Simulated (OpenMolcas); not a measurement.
# CH3F (fluoromethane) at HF/6-31G(d) (Cartesian functions)

We compute an optimisation with harmonic vibrations of CH3F (fluoromethane). 

The results are computed with OpenMolcas 26.06.

1 further run of the same task is left out (set aside as unsound or not needed). Runs told in other sessions of the task aren't counted.

**1. The molecule**

CH3F: 5 atoms, total charge 0, spin state singlet. SMILES: `CF`. The coordinates come from a PBE0-D4/def2-TZVP relaxation. The run starts from this shape.

Bond lengths: C1–F2 1.376 Å, C1–H3 1.092 Å, C1–H4 1.092 Å, C1–H5 1.092 Å. Angles: F2–C1–H3 109.1°, F2–C1–H4 109.1°, F2–C1–H5 109.1°, H3–C1–H4 109.9°, H3–C1–H5 109.9°, H4–C1–H5 109.9°.

**2. An optimisation with harmonic vibrations at HF/6-31G(d) (Cartesian functions)**

mol.xyz reads:

```xyz
5

C     -0.050700     0.032900     0.007800
F      1.094100    -0.710500    -0.168600
H     -0.918700    -0.626900    -0.058000
H     -0.104800     0.796000    -0.772000
H     -0.019800     0.508500     0.990700
```

run.inp reads:

```
* CH3F Hartree-Fock

&GATEWAY
  BASLIB = $CurrDir
  COORD = mol.xyz
  BASIS = 6-31Gs
  GROUP = NoSym
>>> EXPORT MOLCAS_MAXITER=50
>>> Do While

&SEWARD

&SCF
  PRORBITALS = 0

&SLAPAF
>>> EndDo
>>> COPY $Project.Opt.xyz $CurrDir/final.xyz
>>> COPY $Project.slapaf.h5 $CurrDir/final.slapaf.h5

&MCKINLEY

&MCLR
  THERMOCHEMISTRY
  3
  1.0
  298.15
  End of PT
```

The basis set 6-31G* is read from a file made from the Basis Set Exchange's data (not shown).

Run with:

```console
export MOLCAS_MEM=1860
pymolcas run.inp > run.log
```

What values should one expect? Wanted: total energy; dipole moment; HOMO energy; LUMO energy; HOMO–LUMO gap; lowest harmonic wavenumber; highest harmonic wavenumber; zero-point energy; ideal-gas entropy at 298.15 K and 1 atm.

Computed results:

Level: HF/6-31G* (Cartesian functions).

| quantity | value |
| --- | --- |
| total energy | -139.03462 Eh |
| dipole moment | 1.99 D |
| HOMO energy | -14.22 eV |
| LUMO energy | 6.82 eV |
| HOMO–LUMO gap | 21.04 eV |
| lowest harmonic wavenumber | 1186 cm⁻¹ |
| highest harmonic wavenumber | 3314 cm⁻¹ |
| zero-point energy | 111.4 kJ/mol |
| ideal-gas entropy at 298.15 K and 1 atm (symmetry number 3 as used) | 53.0 cal/(mol K) |

In words: At the final geometry: Bond lengths: C1–F2 1.365 Å, C1–H3 1.082 Å, C1–H4 1.082 Å, C1–H5 1.082 Å. Angles: F2–C1–H3 109.1°, F2–C1–H4 109.1°, F2–C1–H5 109.1°, H3–C1–H4 109.8°, H3–C1–H5 109.8°, H4–C1–H5 109.8°. All 9 modes are real, so the shape is a minimum at this level. Mulliken charges run from -0.40 on F2 to +0.15 on H3.

**Sources of the measured values.**

The species is fluoromethane, a symmetric top of C₃ᵥ symmetry, and most of the values are compiled ones from reference works. The compiled geometry has a C–F bond of 1.383 Å, a C–H bond of 1.100 Å and an H–C–H angle of 110.6° [6]; a rounded C–F length of 139 pm is also tabulated [10]. Hard X-ray diffraction on the fluid near and above its critical point gave a C–F distance of 1.416 ± 0.008 Å, independent of density [9]. This distance, called an equilibrium one in the source, comes from a Debye-equation fit with a separate displacement parameter [9]. It exceeds the compiled 1.383 Å by 0.033 Å, about four times its stated uncertainty, and is unusually long for this molecule, so it is a poor reference for the free-molecule geometry. The rotational constant B, perpendicular to the symmetry axis, is 25536.12 MHz [8]. An older microwave value of 0.851204 cm⁻¹ [7] is about 0.07% lower on conversion; the former is preferred because it matches the well-established ground-state constant.

The C–F stretch ν₃ of the isolated monomer lies at 1048.6 cm⁻¹ in the infrared [13]. An older compiled value puts the CH₃ deformation ν₂ at 1468 cm⁻¹ [14], but this figure is closer to the degenerate deformation ν₅, which lies slightly above ν₂, so the assignment is doubtful. The electric dipole moment is given as 6.19 × 10⁻³⁰ C m [1], 1.85 D [2] and 1.858 D [3], which agree to within 0.01 D. The mean static polarisability, from the dielectric constant, is 3.30 × 10⁻⁴⁰ C² m² J⁻¹ [1].

Photoelectron spectroscopy gives an adiabatic ionisation energy of 12.54 eV and a vertical one of 13.05 eV for the 2e orbital [4]; another compilation has 12.47 eV for the first ionisation energy [5]. The vertical value is the one to set beside a calculation at the fixed geometry of the neutral molecule. Core-level binding energies from X-ray photoelectron spectroscopy are 293.6 ± 0.2 eV for C 1s and 692.4 ± 0.2 eV for F 1s [11]. The proton affinity is 598.9 kJ/mol [12], and the C–F bond strength, for dissociation into CH₃ and F, is 460 kJ/mol [10]. Relative to a static calculation, anharmonicity lowers the C–F stretch by roughly 20–30 cm⁻¹, zero-point energy lowers the bond strength by roughly 25 kJ/mol, and the dielectric polarisability includes a positive vibrational part beyond the electronic one.

The compiled ¹H NMR shifts of the methyl protons are 4.26 ppm [18], 4.3 ppm [17] and 4.5 ppm [16], and the geminal ²J(H–H) coupling is −9.6 Hz [15]; these are suited only to coarse comparison.

Sources

[1] a printed reference work, on molecular polarisabilities and hyperpolarisabilities of small molecules
[2] a printed reference work, on gas-phase electric dipole moments of small molecules
[3] a printed reference work, on permittivity and dipole moments of gases
[4] a printed reference work, on ionization energies of small gas-phase molecules
[5] a printed reference work, on gas-phase proton affinities and ionisation energies
[6] a printed reference work, on calculated and experimental geometries of small molecules
[7] a printed reference work, on microwave rotational spectroscopy of symmetric top molecules
[8] a printed reference work, on rotational energy levels of symmetric rotor molecules
[9] "The structure of fluid trifluoromethane and methylfluoride" (2000, arXiv:cond-mat/0006157)
[10] a printed reference work, on naming, properties and preparation of alkyl halides
[11] a printed reference work, on core-level binding energies of small gas molecules
[12] a printed reference work, on gas-phase proton affinities of small molecules
[13] a printed reference work, on infrared predissociation spectroscopy of size-selected molecular clusters
[14] a printed reference work, on photoelectron spectra of fluoromethanes and halogenated ethane
[15] a printed reference work, on geminal proton coupling constants in NMR spectroscopy
[16] a printed reference work, on proton NMR chemical shifts of organic groups
[17] a printed reference work, on proton NMR shifts, units and azeotrope tables
[18] a printed reference work, on proton NMR chemical shifts and substituent effects

The OpenMolcas run behind this (5 atoms in its input) took 11 s of wall time on one thread of Arm Neoverse V1. The host was shared with other jobs.
